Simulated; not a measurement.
# Sn: substituted relatives, part 3 of 4

Aim: put other elements on the sites of Sn (Sn → Ge; Sn → Ru), relax each crystal within the symmetry of the start, and see how size, gap and stability follow.

DFT PBEsol, scalar-relativistic, plane waves, PAW. Earlier steps stand in the parts before.

## (8) A loose first relaxation (Ru)

input.yaml reads:

```yaml
crystal:
  lattice:
    - [0.0, 3.3815535586, 3.3815535586]
    - [3.3815535586, 0.0, 3.3815535586]
    - [3.3815535586, 3.3815535586, 0.0]
  atoms:
    - { symbol: Ru, position: [0.0, 0.0, 0.0] }
    - { symbol: Ru, position: [0.25, 0.25, 0.25] }
basis:
  ecutwfc: 420
kpoints:
  mp_grid: { grid: [6, 6, 6] }
hamiltonian:
  xc: pbesol
scf:
  occupations: { method: gaussian, width: 0.1 }
output:
  forces: true
  stress: true
  eigenvalues: true
relax:
  adjacent_minimum: "off"
  f_tol: 0.05
  max_steps: 60
  cell: { stress_tol: 0.5 }
```

Command:

```console
> dft run input.yaml --threads 1 --pin off --max-ram 2560MiB --backend cpu --events-out ev --progress --plain --runs-dir out
```

Standard output:

```text
Warning: RAYON_NUM_THREADS=1 ignored (pool sized by the plan → 1); use --threads N
Engine: dft, aarch64-unknown-linux-gnu
Pseudopotentials: kind: paw
Pseudopotential: Ru, paw, valence charge 16, recommended cutoff 420 eV (normal), Ru.paw
Functional definition: PBEsol
  exchange = pbesol_x
  correlation = pbesol_c
Crystal: 2 atoms, lattice volume = 77.335 Å³
Basis set: ecut = 420 eV, 1459 PW (Γ), exchange–correlation on 64×64×64 points (8 copies of the dense FFT grid, shifted against one another)
Bands: 20, of which v1, the nominal top of the filled ones, is band 16 counted from 1 (15 counted from 0)
Symmetry: 48 space group operations
Space group: Fd-3m (ITA 227), of the structure as read, at distance tolerance 4.3e-5 Å
k-points: 16 of 216
Non-local potential: Ru, projectors of the file, l = 0: 3, l = 1: 2, l = 2: 2, l = 3: 1
PAW form: soft (Blöchl's): semilocal exchange-correlation on the pseudo side does not see the compensation charge
PAW frozen core: Ru, regenerated for the run's functional, and the local potential with it (the file was generated under x = pbe(κ = 0.804, μ = 0.2195149727645171), c = pbe(β = 0.06672455060314922))
PAW one-centre angular grid: Ru, 590 points (default); XC on 64 Gauss nodes
Initial density: superposition of atomic densities (neutral atoms: chi_scale 0, normalization atom), corrected by the library's trained network
Initial wavefunctions: pseudopotential atomic-orbital guess
Functional: x = pbesol(κ = 0.804, μ = 0.12345679012345678), c = pbesol(β = 0.046)
SCF iter   1: F=—  HF=-11624.751150 eV  |F-HF|=—  |Δ(HF+E_count)|=         —  Δρ=5.47e-3  dr2=6.61e-3  ethr=1.77e-3  ⟨swp⟩=3.5  Hψ=1173  notcnv=0
preconditioner: auto → LDOS  [metal: Δε(μ)=0.079 eV  Ē_g=2.356 eV  σ=0.100 eV  W_gap=0.37  n_scr=14 (ndim 8)  ℏωp=16.9 eV  f_vac=0.165  D(μ)=4.98/eV (n_scr^D=58)  β→1.0]
SCF iter   2: F=—  HF=-11624.754431 eV  |F-HF|=—  |Δ(HF+E_count)|=   3.28e-3  Δρ=1.46e-3  dr2=1.55e-3  ethr=2.06e-5  ⟨swp⟩=2.2  Hψ=705  notcnv=0
SCF iter   3: F=—  HF=-11624.754266 eV  |F-HF|=—  |Δ(HF+E_count)|=   1.65e-4  Δρ=4.85e-4  dr2=1.38e-4  ethr=4.84e-6  ⟨swp⟩=2.8  Hψ=582  notcnv=0
SCF iter   4: F=—  HF=-11624.754246 eV  |F-HF|=—  |Δ(HF+E_count)|=   1.99e-5  Δρ=6.47e-5  dr2=4.86e-6  ethr=4.31e-7  ⟨swp⟩=3.0  Hψ=596  notcnv=0
SCF iter   5: F=—  HF=-11624.754248 eV  |F-HF|=—  |Δ(HF+E_count)|=   2.52e-6  Δρ=1.74e-5  dr2=3.99e-7  ethr=1.52e-8  ⟨swp⟩=2.3  Hψ=437  notcnv=0
SCF iter   6: F=-11624.754248 eV  HF=-11624.754248 eV  |F-HF|=7.73e-9  |Δ(HF+E_count)|=   7.59e-8  Δρ=3.36e-6  dr2=1.31e-8  ethr=3.13e-10  ⟨swp⟩=4.8  Hψ=1330  notcnv=0
SCF 1 converged in 6 iterations: F = -11624.754248 eV  dr2 = 1.31e-8
relax step   1: F+E_penalty+E_count = -11624.75424841 eV  Δ(F+E_penalty+E_count) = +0.000e0 eV  max|allowed force component| = 9.252e-18 eV/Å  Δτ_max = 0.0000 Å  P = -22.881 GPa  Ω = 77.335 Å³  (6 SCF iters, dr2 threshold 1.00e-7 eV, accepted)
Crystal: 2 atoms, lattice volume = 66.568 Å³
Basis set: ecut = 420 eV, 1291 PW (Γ), exchange–correlation on 64×64×64 points (8 copies of the dense FFT grid, shifted against one another)
Initial density: handed on by an earlier stage of this run
Initial wavefunctions: those handed on with the density
iter 1 solved again at ethr=4.66e-4 eV; its pass at ethr=3.10e-3 eV (dr2=1.49e-1 eV) is discarded
SCF iter   1: F=—  HF=-11626.443146 eV  |F-HF|=—  |Δ(HF+E_count)|=         —  Δρ=1.43e-2  dr2=1.54e-1  ethr=4.66e-4  ⟨swp⟩=1.0  Hψ=1683  notcnv=0
preconditioner: auto → LDOS  [metal: Δε(μ)=0.064 eV  Ē_g=2.814 eV  σ=0.100 eV  W_gap=0.32  n_scr=14 (ndim 8)  ℏωp=18.2 eV  f_vac=0.129  D(μ)=4.75/eV (n_scr^D=58)  β→1.0]
SCF iter   2: F=—  HF=-11626.412660 eV  |F-HF|=—  |Δ(HF+E_count)|=   3.05e-2  Δρ=6.80e-3  dr2=1.89e-2  ethr=4.66e-4  ⟨swp⟩=2.3  Hψ=546  notcnv=0
SCF iter   3: F=—  HF=-11626.411192 eV  |F-HF|=—  |Δ(HF+E_count)|=   1.47e-3  Δρ=1.56e-3  dr2=2.01e-3  ethr=5.92e-5  ⟨swp⟩=2.2  Hψ=651  notcnv=0
SCF iter   4: F=—  HF=-11626.410862 eV  |F-HF|=—  |Δ(HF+E_count)|=   3.29e-4  Δρ=2.97e-4  dr2=8.16e-5  ethr=6.29e-6  ⟨swp⟩=2.1  Hψ=545  notcnv=0
SCF iter   5: F=—  HF=-11626.410856 eV  |F-HF|=—  |Δ(HF+E_count)|=   5.94e-6  Δρ=4.35e-5  dr2=1.88e-6  ethr=2.55e-7  ⟨swp⟩=2.1  Hψ=448  notcnv=0
SCF iter   6: F=-11626.410856 eV  HF=-11626.410856 eV  |F-HF|=1.37e-9  |Δ(HF+E_count)|=   1.89e-7  Δρ=2.74e-6  dr2=3.07e-9  ethr=6.25e-10  ⟨swp⟩=5.8  Hψ=1452  notcnv=0
SCF 2 converged in 6 iterations: F = -11626.410856 eV  dr2 = 3.07e-9
relax step   2: F+E_penalty+E_count = -11626.41085610 eV  Δ(F+E_penalty+E_count) = -1.657e0 eV  max|allowed force component| = 9.946e-17 eV/Å  Δτ_max = 0.0000 Å  P = -26.271 GPa  Ω = 66.568 Å³  energy of the carried Pulay correction = +7.044e-4 eV  (6 SCF iters, dr2 threshold 2.00e-7 eV, accepted)
Crystal: 2 atoms, lattice volume = 56.849 Å³
Basis set: ecut = 420 eV, 1139 PW (Γ), exchange–correlation on 64×64×64 points (8 copies of the dense FFT grid, shifted against one another)
iter 1 solved again at ethr=4.23e-4 eV; its pass at ethr=3.10e-3 eV (dr2=1.35e-1 eV) is discarded
SCF iter   1: F=—  HF=-11628.089231 eV  |F-HF|=—  |Δ(HF+E_count)|=         —  Δρ=1.54e-2  dr2=1.39e-1  ethr=4.23e-4  ⟨swp⟩=1.0  Hψ=1703  notcnv=0
preconditioner: auto → LDOS  [metal: Δε(μ)=0.097 eV  Ē_g=3.418 eV  σ=0.100 eV  W_gap=0.46  n_scr=14 (ndim 8)  ℏωp=19.7 eV  f_vac=0.061  D(μ)=3.89/eV (n_scr^D=50)  β→1.0]
SCF iter   2: F=—  HF=-11628.063926 eV  |F-HF|=—  |Δ(HF+E_count)|=   2.53e-2  Δρ=8.64e-3  dr2=3.18e-2  ethr=4.23e-4  ⟨swp⟩=2.9  Hψ=638  notcnv=0
SCF iter   3: F=—  HF=-11628.059756 eV  |F-HF|=—  |Δ(HF+E_count)|=   4.17e-3  Δρ=1.69e-3  dr2=1.96e-3  ethr=9.93e-5  ⟨swp⟩=2.9  Hψ=692  notcnv=0
SCF iter   4: F=—  HF=-11628.059469 eV  |F-HF|=—  |Δ(HF+E_count)|=   2.88e-4  Δρ=2.42e-4  dr2=4.13e-5  ethr=6.11e-6  ⟨swp⟩=2.1  Hψ=449  notcnv=0
SCF iter   5: F=—  HF=-11628.059474 eV  |F-HF|=—  |Δ(HF+E_count)|=   5.24e-6  Δρ=2.45e-5  dr2=4.33e-7  ethr=1.29e-7  ⟨swp⟩=2.0  Hψ=465  notcnv=0
SCF iter   6: F=-11628.059474 eV  HF=-11628.059474 eV  |F-HF|=5.59e-9  |Δ(HF+E_count)|=   1.46e-7  Δρ=3.61e-6  dr2=8.52e-9  ethr=6.25e-10  ⟨swp⟩=5.4  Hψ=1355  notcnv=0
SCF 3 converged in 6 iterations: F = -11628.059474 eV  dr2 = 8.52e-9
relax step   3: F+E_penalty+E_count = -11628.05947393 eV  Δ(F+E_penalty+E_count) = -1.649e0 eV  max|allowed force component| = 5.782e-17 eV/Å  Δτ_max = 0.0000 Å  P = -27.531 GPa  Ω = 56.849 Å³  energy of the carried Pulay correction = +1.438e-3 eV  (6 SCF iters, dr2 threshold 2.00e-7 eV, accepted)
Crystal: 2 atoms, lattice volume = 48.125 Å³
Basis set: ecut = 420 eV, 941 PW (Γ), exchange–correlation on 64×64×64 points (8 copies of the dense FFT grid, shifted against one another)
iter 1 solved again at ethr=2.32e-4 eV; its pass at ethr=3.10e-3 eV (dr2=7.44e-2 eV) is discarded
SCF iter   1: F=—  HF=-11629.495094 eV  |F-HF|=—  |Δ(HF+E_count)|=         —  Δρ=1.39e-2  dr2=7.68e-2  ethr=2.32e-4  ⟨swp⟩=1.0  Hψ=1767  notcnv=0
preconditioner: auto → LDOS  [insulator: Δε(μ)=0.128 eV  Ē_g=4.160 eV  σ=0.100 eV  W_gap=0.59  n_scr=14 (ndim 8)  ℏωp=21.4 eV  f_vac=0.014  D(μ)=3.03/eV (n_scr^D=26)  ε∞_Penn≈27.5  β→1.0]
SCF iter   2: F=—  HF=-11629.480173 eV  |F-HF|=—  |Δ(HF+E_count)|=   1.49e-2  Δρ=6.03e-3  dr2=1.11e-2  ethr=2.32e-4  ⟨swp⟩=3.0  Hψ=635  notcnv=0
SCF iter   3: F=—  HF=-11629.478903 eV  |F-HF|=—  |Δ(HF+E_count)|=   1.27e-3  Δρ=1.37e-3  dr2=9.21e-4  ethr=3.45e-5  ⟨swp⟩=2.0  Hψ=616  notcnv=0
SCF iter   4: F=—  HF=-11629.478706 eV  |F-HF|=—  |Δ(HF+E_count)|=   1.97e-4  Δρ=2.44e-4  dr2=3.07e-5  ethr=2.88e-6  ⟨swp⟩=2.1  Hψ=475  notcnv=0
SCF iter   5: F=—  HF=-11629.478704 eV  |F-HF|=—  |Δ(HF+E_count)|=   1.32e-6  Δρ=3.51e-5  dr2=6.05e-7  ethr=9.59e-8  ⟨swp⟩=2.0  Hψ=552  notcnv=0
SCF iter   6: F=-11629.478704 eV  HF=-11629.478704 eV  |F-HF|=6.11e-10  |Δ(HF+E_count)|=   8.32e-8  Δρ=1.94e-6  dr2=7.87e-10  ethr=6.25e-10  ⟨swp⟩=5.9  Hψ=1442  notcnv=0
SCF 4 converged in 6 iterations: F = -11629.478704 eV  dr2 = 7.87e-10
relax step   4: F+E_penalty+E_count = -11629.47870432 eV  Δ(F+E_penalty+E_count) = -1.419e0 eV  max|allowed force component| = 6.939e-17 eV/Å  Δτ_max = 0.0000 Å  P = -23.013 GPa  Ω = 48.125 Å³  energy of the carried Pulay correction = +2.193e-3 eV  (6 SCF iters, dr2 threshold 2.00e-7 eV, accepted)
Crystal: 2 atoms, lattice volume = 40.343 Å³
Basis set: ecut = 420 eV, 749 PW (Γ), exchange–correlation on 64×64×64 points (8 copies of the dense FFT grid, shifted against one another)
iter 1 solved again at ethr=7.25e-5 eV; its pass at ethr=3.10e-3 eV (dr2=2.32e-2 eV) is discarded
SCF iter   1: F=—  HF=-11630.248387 eV  |F-HF|=—  |Δ(HF+E_count)|=         —  Δρ=1.14e-2  dr2=2.34e-2  ethr=7.25e-5  ⟨swp⟩=1.4  Hψ=1963  notcnv=0
preconditioner: auto → Kerker (q_TF=auto, 2.625 Å⁻¹)  [metal: Δε(μ)=0.115 eV  Ē_g=5.101 eV  σ=0.100 eV  W_gap=0.48  n_scr=14 (ndim 8)  ℏωp=23.4 eV  f_vac=0.000  D(μ)=2.28/eV (n_scr^D=14)]
SCF iter   2: F=—  HF=-11630.246420 eV  |F-HF|=—  |Δ(HF+E_count)|=   1.97e-3  Δρ=5.99e-3  dr2=6.06e-3  ethr=7.25e-5  ⟨swp⟩=1.2  Hψ=345  notcnv=0
preconditioner: auto → none  [insulator: Δε(μ)=0.126 eV  Ē_g=5.098 eV  σ=0.100 eV  W_gap=0.52  n_scr=14 (ndim 8)  ℏωp=23.4 eV  f_vac=0.000  D(μ)=2.32/eV (n_scr^D=14)  ε∞_Penn≈22.0]
SCF iter   3: F=—  HF=-11630.246574 eV  |F-HF|=—  |Δ(HF+E_count)|=   1.54e-4  Δρ=4.66e-4  dr2=6.72e-5  ethr=1.89e-5  ⟨swp⟩=2.2  Hψ=438  notcnv=0
SCF iter   4: F=—  HF=-11630.246583 eV  |F-HF|=—  |Δ(HF+E_count)|=   8.79e-6  Δρ=1.20e-4  dr2=1.91e-6  ethr=2.10e-7  ⟨swp⟩=2.1  Hψ=557  notcnv=0
iter 5 did not close the SCF: its close was put off for the readings that it lacked (scf_convergence_deferred on its scf_iter line)
SCF iter   5: F=-11630.246583 eV  HF=-11630.246583 eV  |F-HF|=9.06e-9  |Δ(HF+E_count)|=   4.71e-7  Δρ=8.01e-6  dr2=6.64e-9  ethr=5.98e-9  ⟨swp⟩=2.2  Hψ=530  notcnv=0
SCF iter   6: F=-11630.246583 eV  HF=-11630.246583 eV  |F-HF|=2.31e-10  |Δ(HF+E_count)|=   8.05e-9  Δρ=1.35e-6  dr2=4.70e-10  ethr=2.08e-11  ⟨swp⟩=2.0  Hψ=1085  notcnv=0
SCF 5 converged in 6 iterations: F = -11630.246583 eV  dr2 = 4.70e-10
relax step   5: F+E_penalty+E_count = -11630.24658330 eV  Δ(F+E_penalty+E_count) = -7.679e-1 eV  max|allowed force component| = 8.327e-17 eV/Å  Δτ_max = 0.0000 Å  P = -5.059 GPa  Ω = 40.343 Å³  energy of the carried Pulay correction = +2.958e-3 eV  (6 SCF iters, dr2 threshold 2.00e-7 eV, accepted)
Crystal: 2 atoms, lattice volume = 39.109 Å³
iter 1 solved again at ethr=1.11e-6 eV; its pass at ethr=3.10e-3 eV (dr2=3.54e-4 eV) is discarded
SCF iter   1: F=—  HF=-11630.265782 eV  |F-HF|=—  |Δ(HF+E_count)|=         —  Δρ=1.80e-3  dr2=3.30e-4  ethr=1.11e-6  ⟨swp⟩=2.2  Hψ=1940  notcnv=0
preconditioner: auto → none  [insulator: Δε(μ)=0.127 eV  Ē_g=5.281 eV  σ=0.100 eV  W_gap=0.51  n_scr=14 (ndim 8)  ℏωp=23.8 eV  f_vac=0.000  D(μ)=2.21/eV (n_scr^D=14)  ε∞_Penn≈21.2]
SCF iter   2: F=—  HF=-11630.265845 eV  |F-HF|=—  |Δ(HF+E_count)|=   6.28e-5  Δρ=8.39e-4  dr2=6.64e-5  ethr=1.03e-6  ⟨swp⟩=1.0  Hψ=320  notcnv=0
SCF iter   3: F=—  HF=-11630.265877 eV  |F-HF|=—  |Δ(HF+E_count)|=   3.21e-5  Δρ=1.34e-4  dr2=6.53e-6  ethr=2.08e-7  ⟨swp⟩=2.0  Hψ=548  notcnv=0
iter 4 did not close the SCF: its close was put off for the readings that it lacked (scf_convergence_deferred on its scf_iter line)
SCF iter   4: F=-11630.265876 eV  HF=-11630.265876 eV  |F-HF|=1.39e-8  |Δ(HF+E_count)|=   1.67e-6  Δρ=1.96e-5  dr2=5.28e-8  ethr=2.04e-8  ⟨swp⟩=2.1  Hψ=472  notcnv=0
iter 5 did not close the SCF: its close was put off for the readings that it lacked (scf_convergence_deferred on its scf_iter line)
SCF iter   5: F=-11630.265876 eV  HF=-11630.265876 eV  |F-HF|=4.55e-9  |Δ(HF+E_count)|=   3.12e-9  Δρ=4.35e-6  dr2=6.23e-9  ethr=1.65e-10  ⟨swp⟩=2.2  Hψ=578  notcnv=0
SCF iter   6: F=-11630.265876 eV  HF=-11630.265876 eV  |F-HF|=3.04e-10  |Δ(HF+E_count)|=   1.41e-9  Δρ=9.47e-7  dr2=3.85e-10  ethr=1.95e-11  ⟨swp⟩=1.9  Hψ=924  notcnv=0
SCF 6 converged in 6 iterations: F = -11630.265876 eV  dr2 = 3.85e-10
relax step   6: F+E_penalty+E_count = -11630.26587559 eV  Δ(F+E_penalty+E_count) = -1.929e-2 eV  max|allowed force component| = 1.249e-16 eV/Å  Δτ_max = 0.0000 Å  P = +0.240 GPa  Ω = 39.109 Å³  energy of the carried Pulay correction = +3.088e-3 eV  (6 SCF iters, dr2 threshold 2.00e-7 eV, accepted)
Basis set: ecut = 420 eV, 749 PW (Γ), exchange–correlation on 54×54×54 points (8 copies of the dense FFT grid, shifted against one another)
Initial wavefunctions: pseudopotential atomic-orbital guess (no wavefunctions were taken with the density)
iter 1 solved again at ethr=4.04e-7 eV; its pass at ethr=3.10e-3 eV (dr2=1.29e-4 eV) is discarded
SCF iter   1: F=—  HF=-11630.261447 eV  |F-HF|=—  |Δ(HF+E_count)|=         —  Δρ=8.57e-4  dr2=3.48e-5  ethr=4.04e-7  ⟨swp⟩=3.1  Hψ=2170  notcnv=0
preconditioner: auto → none  [insulator: Δε(μ)=0.129 eV  Ē_g=5.281 eV  σ=0.100 eV  W_gap=0.52  n_scr=14 (ndim 8)  ℏωp=23.8 eV  f_vac=0.000  D(μ)=2.22/eV (n_scr^D=14)  ε∞_Penn≈21.2]
SCF iter   2: F=—  HF=-11630.261465 eV  |F-HF|=—  |Δ(HF+E_count)|=   1.81e-5  Δρ=4.09e-4  dr2=6.65e-6  ethr=1.09e-7  ⟨swp⟩=2.0  Hψ=577  notcnv=0
SCF iter   3: F=—  HF=-11630.261473 eV  |F-HF|=—  |Δ(HF+E_count)|=   7.95e-6  Δρ=6.14e-5  dr2=3.50e-7  ethr=2.08e-8  ⟨swp⟩=2.1  Hψ=472  notcnv=0
SCF iter   4: F=—  HF=-11630.261476 eV  |F-HF|=—  |Δ(HF+E_count)|=   2.61e-6  Δρ=8.99e-6  dr2=5.40e-9  ethr=1.09e-9  ⟨swp⟩=2.2  Hψ=488  notcnv=0
iter 5 did not close the SCF: its close was put off for the readings that it lacked (scf_convergence_deferred on its scf_iter line)
SCF iter   5: F=-11630.261476 eV  HF=-11630.261476 eV  |F-HF|=1.82e-12  |Δ(HF+E_count)|=   6.65e-9  Δρ=5.44e-7  dr2=3.29e-11  ethr=1.69e-11  ⟨swp⟩=2.2  Hψ=459  notcnv=0
SCF iter   6: F=-11630.261476 eV  HF=-11630.261476 eV  |F-HF|=5.46e-12  |Δ(HF+E_count)|=  1.27e-11  Δρ=4.85e-8  dr2=4.68e-13  ethr=1.00e-12  ⟨swp⟩=2.1  Hψ=966  notcnv=0
SCF 7 converged in 6 iterations: F = -11630.261476 eV  dr2 = 4.68e-13
relax step   7: F+E_penalty+E_count = -11630.26147551 eV  Δ(F+E_penalty+E_count) = +4.400e-3 eV  max|allowed force component| = 1.156e-16 eV/Å  Δτ_max = 0.0000 Å  P = +0.245 GPa  Ω = 39.109 Å³  stress off target by 2.45e-1 GPa  SCF on the basis re-selected at this cell (its energy is not comparable with the rows above)  (6 SCF iters)
basis re-selected at this cell: Δ(F+E_penalty+E_count) = +4.400e-3 eV, ΔP = +0.006 GPa vs the last step (what re-selecting the basis moved, of the pressure what is left beyond the Pulay correction that the steps carried, after the strain that the cell walked since its last selection, with what the two solves' SCF thresholds leave and, on support functions, any second-order correction that the steps lacked; it is no measure of the basis error at this ecutwfc). The dense FFT grid was sized anew with the basis: this SCF ran on 27×27×27 points, the steps before it on 32×32×32, so part of this shift can come from that change (see relax.cell in the input reference). This SCF's stress stands 2.45e-1 GPa from its target on what of the cell is left free (relax.cell.stress_tol is 5.00e-1 GPa) and its largest allowed force component is 1.16e-16 eV/Å (relax.f_tol is 5.00e-2 eV/Å): within both
SCF converged after 6 iterations
Free energy (F): -11630.261476 eV
Harris-Foulkes:  -11630.261476 eV  (|F-HF|=5.46e-12)
Internal energy: -11630.250371 eV  (E = F + TS)
E sigma→0 (E₀):  -11630.255923 eV
Entropy (-TS):   -0.011105 eV (-5.552 meV/atom)
Fermi energy:    14.718182 eV
--- Per-component energies (eV) ---
  E_band       = -376.222623
  E_kinetic    = 1030.401247
  E_local      = -3806.995444  (includes V_loc(G=0)·N_el)
  E_nonlocal   = 694.303742
  E_hartree    = 1314.215489
  E_xc         = -376.153338
  E_vxc        = -473.627140  (∫ρ·V_xc dr)
  E_paw        = -6801.200175  (= ΣΔE_a)
  E_vpaw       = -448.735531  (= ΣTr[D̂ρ^β])
  E_aug_tail   = -0.000436  (compensation charges beyond the density's cutoff)
  E_ewald      = -3685.328048
  E_core_change = 0.506592  (= ΣΔE_core)
  E_smearing   = -0.011105  (= −TS)
  E_closure    = -0.000000  (closes the sum)
  Σ components = -11630.261476   (vs F -11630.261476, Δ=0.00e0)
--- Forces (eV/Å), atoms counted from 1 ---
  atom   1  Ru    -0.00000000     0.00000000     0.00000000
  atom   2  Ru     0.00000000    -0.00000000    -0.00000000
  max |Σ_I F_I| component: 3.70e-17 eV/Å
--- Stress (GPa, compression-positive) ---
        0.245232      -0.000000      -0.000000
       -0.000000       0.245232       0.000000
       -0.000000       0.000000       0.245232
  P = ⅓ Tr σ = 0.2452 GPa (2.452 kbar)
--- Band table (eV; the first three rows and the last of 16) ---
  k-point 0: bands = ["-58.1725", "-57.5980", "-28.4377", "-28.4377", "-28.4377", "-27.4673", "-27.4673", "-27.4673", "9.0176", "10.7580", "10.7580", "11.4120", "11.4120", "11.4120", "14.2472", "14.2472", "14.2472", "16.7090", "16.7090", "27.3291"]
  k-point 1: bands = ["-58.1448", "-57.6270", "-28.4668", "-28.4668", "-28.4326", "-27.4730", "-27.4365", "-27.4365", "9.5193", "10.5943", "10.5943", "11.4139", "11.7216", "11.7216", "13.8455", "14.2024", "14.2024", "16.6790", "16.6790", "24.5621"]
  k-point 2: bands = ["-58.0772", "-57.6974", "-28.5204", "-28.5204", "-28.4237", "-27.4826", "-27.3794", "-27.3794", "10.5168", "10.6655", "10.6655", "11.5697", "11.6801", "11.6801", "13.4496", "14.5304", "14.5304", "16.4840", "16.4840", "20.4194"]
  k-point 15: bands = ["-57.8889", "-57.8889", "-28.6561", "-28.6561", "-27.9534", "-27.9534", "-27.2397", "-27.2397", "10.0220", "10.0220", "11.6491", "11.6491", "12.9786", "12.9786", "13.3615", "13.3615", "16.8587", "16.8587", "18.2491", "18.2491"]
--- Relaxed structure (6 steps of the walk, 6 accepted, 1 SCFs on fresh bases) ---
  F+E_penalty+E_count = -11630.26147551 eV   max|allowed force component| = 1.156e-16 eV/Å   (the final SCF, on the basis selected at the relaxed cell)
  cell:  # Å, volume = 39.1092 Å³
    - [1.3120582064633015e-33, 2.6941161217090874, 2.6941161217090874]
    - [2.6941161217090874, -1.0891356800241195e-33, 2.6941161217090874]
    - [2.6941161217090874, 2.6941161217090874, -2.4839938660366006e-34]
  atoms:
    - { symbol: Ru, position: [1.0678874615314712e-35, -8.899062179428927e-36, -1.1865416239238568e-35] }
    - { symbol: Ru, position: [0.25, 0.25, 0.25] }
```

Wall time 10 s (1 thread of Arm Neoverse V1, shared host); peak memory 0.31 GiB.

The steps of the relaxation:

| step | E - E(step 1) (eV/cell) | largest force component (eV/Å) | pressure (GPa) | volume (Å³) |
| --- | --- | --- | --- | --- |
| 1 | 0.0000 | 0.0000 | -22.88 | 77.34 |
| 2 | -1.6566 | 0.0000 | -26.27 | 66.57 |
| 3 | -3.3052 | 0.0000 | -27.53 | 56.85 |
| 4 | -4.7245 | 0.0000 | -23.01 | 48.13 |
| 5 | -5.4923 | 0.0000 | -5.06 | 40.34 |
| 6 | -5.5116 | 0.0000 | 0.24 | 39.11 |
| 7 | -5.5072 | 0.0000 | 0.25 | 39.11 |

Step 1 is the start. Step 7 repeats the geometry before it on a plane-wave basis chosen anew for that cell, so its energy need not be comparable with the rows above.

Lengths and angles in the start's conventional setting:

|  | before | after | change |
| --- | --- | --- | --- |
| a (Å) | 6.763 | 5.388 | -20.3 % |
| b (Å) | 6.763 | 5.388 | -20.3 % |
| c (Å) | 6.763 | 5.388 | -20.3 % |
| volume (Å³/atom) | 38.67 | 19.55 | -49.4 % |
| shortest distance (Å) | 2.929 | 2.333 | -20.3 % |
| space group (0.01 Å) | Fd-3m | Fd-3m | same |

The run keeps the 48 symmetry operations of the start, so it could not have lowered the symmetry.

## (9) Full relaxation (Ru)

input.yaml reads:

```yaml
crystal:
  lattice:
    - [0.0, 2.6941161217, 2.6941161217]
    - [2.6941161217, 0.0, 2.6941161217]
    - [2.6941161217, 2.6941161217, 0.0]
  atoms:
    - { symbol: Ru, position: [0.0, 0.0, 0.0] }
    - { symbol: Ru, position: [0.25, 0.25, 0.25] }
basis:
  ecutwfc: 420
kpoints:
  mp_grid: { grid: [14, 14, 14] }
hamiltonian:
  xc: pbesol
scf:
  occupations: { method: gaussian, width: 0.1 }
output:
  forces: true
  stress: true
  eigenvalues: true
relax:
  adjacent_minimum: "off"
  f_tol: 0.01
  max_steps: 60
  cell: { stress_tol: 0.1 }
```

Command:

```console
> dft run input.yaml --threads 1 --pin off --max-ram 2560MiB --backend cpu --events-out ev --progress --plain --runs-dir out
```

Standard output, shortened:

```text
Warning: RAYON_NUM_THREADS=1 ignored (pool sized by the plan → 1); use --threads N
[...]
Pseudopotentials: kind: paw
Pseudopotential: Ru, paw, valence charge 16, recommended cutoff 420 eV (normal), Ru.paw
Functional definition: PBEsol
[...]
Crystal: 2 atoms, lattice volume = 39.109 Å³
Basis set: ecut = 420 eV, 749 PW (Γ), exchange–correlation on 54×54×54 points (8 copies of the dense FFT grid, shifted against one another)
[...]
  cell:  # Å, volume = 39.1773 Å³
    - [2.5476860164477947e-35, 2.6956786170033356, 2.6956786170033356]
    - [2.6956786170033356, -1.273843008223897e-35, 2.6956786170033356]
    - [2.6956786170033356, 2.6956786170033356, -3.821529024671692e-35]
  atoms:
    - { symbol: Ru, position: [-2.2339538476954698e-36, 6.70186154308641e-36, 7.446512825651566e-37] }
    - { symbol: Ru, position: [0.24999999999999997, 0.24999999999999997, 0.24999999999999997] }
```

Run time: 13 s. Hardware: 1 thread of Arm Neoverse V1, shared host; peak memory 0.35 GiB.

The steps of the relaxation:

| step | energy from step 1 (eV/cell) | largest force component (eV/Å) | pressure (GPa) | volume (Å³) |
| --- | --- | --- | --- | --- |
| 1 | 0.0000 | 0.0000 | 0.23 | 39.11 |
| 2 | 0.0000 | 0.0000 | -0.09 | 39.18 |
| 3 | 0.0000 | 0.0000 | -0.09 | 39.18 |

Step 1 is the start. Step 3 repeats the geometry before it on a plane-wave basis chosen anew for that cell, so its energy need not be comparable with the rows above.

Lengths and angles in the start's conventional setting:

|  | before | after | change |
| --- | --- | --- | --- |
| a (Å) | 5.388 | 5.391 | +0.1 % |
| b (Å) | 5.388 | 5.391 | +0.1 % |
| c (Å) | 5.388 | 5.391 | +0.1 % |
| volume (Å³/atom) | 19.55 | 19.59 | +0.2 % |
| shortest distance (Å) | 2.333 | 2.335 | +0.1 % |
| space group (0.01 Å) | Fd-3m | Fd-3m | same |

The run keeps the 48 symmetry operations of the start, so it could not have lowered the symmetry.

(Continued in part 4 of 4.)
